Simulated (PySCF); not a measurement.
**CH3N (SMILES C=N): SCS-MP2/cc-pVTZ**

Aim: the energy change on altering one bond length of CH3N at SCS-MP2/cc-pVTZ, from 2 runs. Input form: a Python script.

The calculation is run with PySCF 2.14.0.

2 further runs of the same task are left out: 2 set aside as unsound or not needed.

**Experimental background.**

The vibrational fundamentals are the best established values. They were measured by infrared absorption at $3.2\ \mathrm{K}$ on molecules isolated in solid para-hydrogen [2]. The matrix was deposited from methylamine, $\mathrm{Cl_2}$ and para-hydrogen, then photolysed to release Cl atoms and irradiated in the infrared [2]. Nine lines were assigned to methanimine, whose spectrum in this host was already known [2]; they match the nine modes of the molecule.

The N–H stretch lies at $3260.2\ \mathrm{cm^{-1}}$ and the two C–H stretches at $3022.4$ and $2912.1\ \mathrm{cm^{-1}}$ [2]. The C=N stretch is at $1637.4\ \mathrm{cm^{-1}}$, the $\mathrm{CH_2}$ scissor at $1450.2\ \mathrm{cm^{-1}}$ and the H–N–C bend at $1343.3\ \mathrm{cm^{-1}}$ [2]. The three lowest fundamentals are at $1125.1$, $1060.3$ and $1056.9\ \mathrm{cm^{-1}}$ [2]. The last two are an in-plane and an out-of-plane mode, so they are better matched by symmetry than by order.

Para-hydrogen perturbs the molecule little, and the gas-phase band origins lie within about $3\ \mathrm{cm^{-1}}$ of these lines. Anharmonicity matters far more: harmonic wavenumbers lie above the fundamentals, by roughly $100$ to $200\ \mathrm{cm^{-1}}$ for the N–H and C–H stretches and by some tens or less for the other modes.

The geometry comes from reference works and is not a fine test of a calculation. The C=N bond length is $1.273\ \mathrm{Å}$ and the N–H length $1.023\ \mathrm{Å}$ [4]; the H–N–C angle is $110.5^\circ$ [3].

The compiled first ionisation energy is $9.9\ \mathrm{eV}$ [1]. This is close to the known adiabatic threshold; the vertical energy is higher by about half an electronvolt.

The separate C–H lengths are doubtful. An older structure gives $1.081\ \mathrm{Å}$ for the bond anti to N–H and $1.103\ \mathrm{Å}$ for the syn bond [4]. The syn bond is indeed the longer, but the difference of $0.022\ \mathrm{Å}$ is several times too large. Their mean, $1.092\ \mathrm{Å}$, is the safer figure for comparison.

Sources

[1] a printed reference work, on gas-phase proton affinities and ionisation energies
[2] "A chemical link between methylamine and methylene imine and implications for interstellar glycine formation" (2022, doi:10.1038/s42004-022-00677-5)
[3] a printed reference work, on equilibrium geometries of small hydride molecules
[4] a printed reference work, on calculated and experimental geometries of small molecules

The runs below aren't set against these values.

### 1 The molecule

The species is CH3N (5 atoms), meant as a singlet with charge 0. SMILES: `C=N`. Geometry: relaxed at PBE0-D4/def2-TZVP.

Bond lengths: C1–N2 1.261 Å, C1–H3 1.096 Å, C1–H4 1.092 Å, N2–H5 1.021 Å. Angles: C1–N2–H5 111.0°, N2–C1–H3 124.9°, N2–C1–H4 118.8°, H3–C1–H4 116.3°.

### 2 The energy at SCS-MP2/cc-pVTZ

The input, input.py:

```python
from pyscf import gto, mp

mol = gto.M(
    atom='''
C       -0.037200      -0.386500       0.038000
N        0.623200       0.654300      -0.225900
H       -1.090200      -0.400600       0.342700
H        0.457500      -1.356900      -0.036200
H        0.046700       1.489800      -0.118600
''',
    basis='cc-pvtz',
    max_memory=1860,
    verbose=3,
    spin=0,
    charge=0,
)

mf = mol.RHF()
mf.conv_tol = 1e-10
mf.kernel()
if not mf.converged:
    mf = mf.newton().run(mf.mo_coeff, mf.mo_occ)

pt = mp.MP2(mf, frozen=2).run()
energy = mf.e_tot + 1.2 * pt.e_corr_os + pt.e_corr_ss / 3
print(f'total energy: {energy:.8f} hartree')
```

On the command line:

```sh
$ OMP_NUM_THREADS=1 python input.py
```

The log of the run:

```text
converged SCF energy = -94.0678191032968
E(RMP2) = -94.4384680241248  E_corr = -0.37064892082803
E(SCS-RMP2) = -94.4393416983849  E_corr = -0.3715225950881
total energy: -94.43934170 hartree
```

Run time: 1.9 s. Hardware: 1 thread of Intel Xeon Platinum 8488C (Sapphire Rapids), shared host; peak memory 0.24 GiB.

### 3 The distorted shape, same level

The input, geometry.xyz:

```xyz
5

C     -0.235299    -0.698706     0.117161
N      0.623200     0.654300    -0.225900
H     -1.288299    -0.712806     0.421861
H      0.259401    -1.669106     0.042961
H      0.046700     1.489800    -0.118600
```

The input, calc.py:

```python
from pyscf import gto, mp

mol = gto.M(
    atom='geometry.xyz',
    verbose=4,
    max_memory=1860,
    basis='cc-pvtz',
)

mf = mol.RHF()
mf.conv_tol = 1e-10
mf.kernel()
if not mf.converged:
    mf = mf.newton().run(mf.mo_coeff, mf.mo_occ)

pt = mp.MP2(mf, frozen=2).run()
e_final = mf.e_tot + 1.2 * pt.e_corr_os + pt.e_corr_ss / 3
print('E(%s) = %.9f' % ('SCS-MP2', e_final))
```

On the command line:

```sh
$ OMP_NUM_THREADS=1 python calc.py
```

The log of the run:

```text
PySCF version 2.14.0

[INPUT] num. atoms = 5
[INPUT] num. electrons = 16
[INPUT] charge = 0
[INPUT] spin (= nelec alpha-beta = 2S) = 0
[INPUT] symmetry False subgroup None
[INPUT] Mole.unit = angstrom
[INPUT] Symbol           X                Y                Z      unit          X                Y                Z       unit  Magmom
[INPUT]  1 C     -0.235299000000  -0.698706000000   0.117161000000 AA   -0.444650667384  -1.320362981590   0.221402202480 Bohr   0.0
[INPUT]  2 N      0.623200000000   0.654300000000  -0.225900000000 AA    1.177677320829   1.236447803303  -0.426889131539 Bohr   0.0
[INPUT]  3 H     -1.288299000000  -0.712806000000   0.421861000000 AA   -2.434532276551  -1.347008119947   0.797201752635 Bohr   0.0
[INPUT]  4 H      0.259401000000  -1.669106000000   0.042961000000 AA    0.490196846438  -3.154153212868   0.081184524037 Bohr   0.0
[INPUT]  5 H      0.046700000000   1.489800000000  -0.118600000000 AA    0.088250210017   2.815313980377  -0.224121518373 Bohr   0.0

nuclear repulsion = 28.1642360188602
number of shells = 36
number of NR pGTOs = 132
number of NR cGTOs = 102
basis = cc-pvtz
ecp = {}

******** <class 'pyscf.scf.hf.RHF'> ********
method = RHF
initial guess = minao
damping factor = 0
level_shift factor = 0
DIIS = <class 'pyscf.scf.diis.CDIIS'>
diis_start_cycle = 1
diis_space = 8
diis_damp = 0
SCF conv_tol = 1e-10
SCF conv_tol_grad = None
SCF max_cycles = 50
direct_scf = True
direct_scf_tol = 1e-13
Set gradient conv threshold to 1e-05
Initial guess from minao.
init E= -93.505577506838
  HOMO = -0.267129882735286  LUMO = -0.0442099466550552  gap/eV = 6.06596
cycle= 1 E= -93.8737940291629  delta_E= -0.368  |g|= 0.469  |ddm|= 1.33
  HOMO = -0.367484368455583  LUMO = 0.0120885795732288  gap/eV = 10.32871
cycle= 2 E= -93.8872640918617  delta_E= -0.0135  |g|= 0.496  |ddm|= 0.481
  HOMO = -0.379307055318245  LUMO = 0.0368770913962564  gap/eV = 11.32495
cycle= 3 E= -93.9444504781835  delta_E= -0.0572  |g|= 0.0563  |ddm|= 0.263
  HOMO = -0.362197322438371  LUMO = 0.0604096539558867  gap/eV = 11.49972
cycle= 4 E= -93.9457344447763  delta_E= -0.00128  |g|= 0.0203  |ddm|= 0.0506
  HOMO = -0.366124792756379  LUMO = 0.0581899922957145  gap/eV = 11.54619
cycle= 5 E= -93.9459420973265  delta_E= -0.000208  |g|= 0.00679  |ddm|= 0.0255
  HOMO = -0.364486293369872  LUMO = 0.0589843783613322  gap/eV = 11.52322
cycle= 6 E= -93.9459933215462  delta_E= -5.12e-05  |g|= 0.00477  |ddm|= 0.0114
  HOMO = -0.364410911169902  LUMO = 0.0589554926499769  gap/eV = 11.52039
cycle= 7 E= -93.9460260794208  delta_E= -3.28e-05  |g|= 0.00266  |ddm|= 0.0109
  HOMO = -0.364338123859008  LUMO = 0.0591620776939816  gap/eV = 11.52403
cycle= 8 E= -93.9460390885987  delta_E= -1.3e-05  |g|= 0.000682  |ddm|= 0.0092
  HOMO = -0.36429368626769  LUMO = 0.0591284063277921  gap/eV = 11.52190
cycle= 9 E= -93.9460399597884  delta_E= -8.71e-07  |g|= 0.00016  |ddm|= 0.00241
  HOMO = -0.364307441685115  LUMO = 0.0591320184534307  gap/eV = 11.52237
cycle= 10 E= -93.946039985971  delta_E= -2.62e-08  |g|= 2.74e-05  |ddm|= 0.000405
  HOMO = -0.364305801858457  LUMO = 0.0591332435760332  gap/eV = 11.52236
cycle= 11 E= -93.9460399865611  delta_E= -5.9e-10  |g|= 5.81e-06  |ddm|= 5.97e-05
  HOMO = -0.364305307841624  LUMO = 0.059133434424373  gap/eV = 11.52236
cycle= 12 E= -93.9460399865848  delta_E= -2.38e-11  |g|= 1.51e-06  |ddm|= 1.28e-05
  HOMO = -0.364305288331662  LUMO = 0.059133534956743  gap/eV = 11.52236
Extra cycle  E= -93.9460399865852  delta_E= -4.12e-13  |g|= 8.73e-07  |ddm|= 1.77e-06
converged SCF energy = -93.9460399865852

******** <class 'pyscf.mp.mp2.RMP2'> ********
nocc = 6, nmo = 100
frozen orbitals 2
E(RMP2) = -94.3550829962139  E_corr = -0.409043009628615
E(SCS-RMP2) = -94.355661693069  E_corr = -0.409621706483792
E_corr(same-spin) = -0.0937268135429381
E_corr(oppo-spin) = -0.315316196085677
E(SCS-MP2) = -94.355661693
```

Wall time 2 s (1 thread of Intel Xeon Platinum 8488C (Sapphire Rapids), shared host); peak memory 0.24 GiB.

### 4 Outcome

At SCS-MP2/cc-pVTZ, 2 core orbitals frozen:

| quantity | value |
| --- | --- |
| first shape: total energy | -94.43934 Eh |
| first shape: dipole moment (Hartree–Fock density) | 2.17 D |
| first shape: HOMO energy (Hartree–Fock orbitals) | -11.66 eV |
| first shape: LUMO energy (Hartree–Fock orbitals) | 3.96 eV |
| first shape: HOMO–LUMO gap (Hartree–Fock orbitals) | 15.62 eV |
| first shape: correlation energy (2 core orbitals frozen) | -371.5 mEh |
| distorted shape: total energy | -94.35566 Eh |
| distorted shape: dipole moment (Hartree–Fock density) | 2.78 D |
| distorted shape: HOMO energy (Hartree–Fock orbitals) | -9.91 eV |
| distorted shape: LUMO energy (Hartree–Fock orbitals) | 1.61 eV |
| distorted shape: HOMO–LUMO gap (Hartree–Fock orbitals) | 11.52 eV |
| distorted shape: correlation energy (2 core orbitals frozen) | -409.6 mEh |
| energy change with the C1–N2 bond stretched from 1.261 to 1.639 Å | 2.277 eV |

With the C1–N2 bond stretched from 1.261 to 1.639 Å the energy rises by 2.28 eV (220 kJ/mol). The first shape isn't relaxed at this level, so the change isn't measured from a minimum.
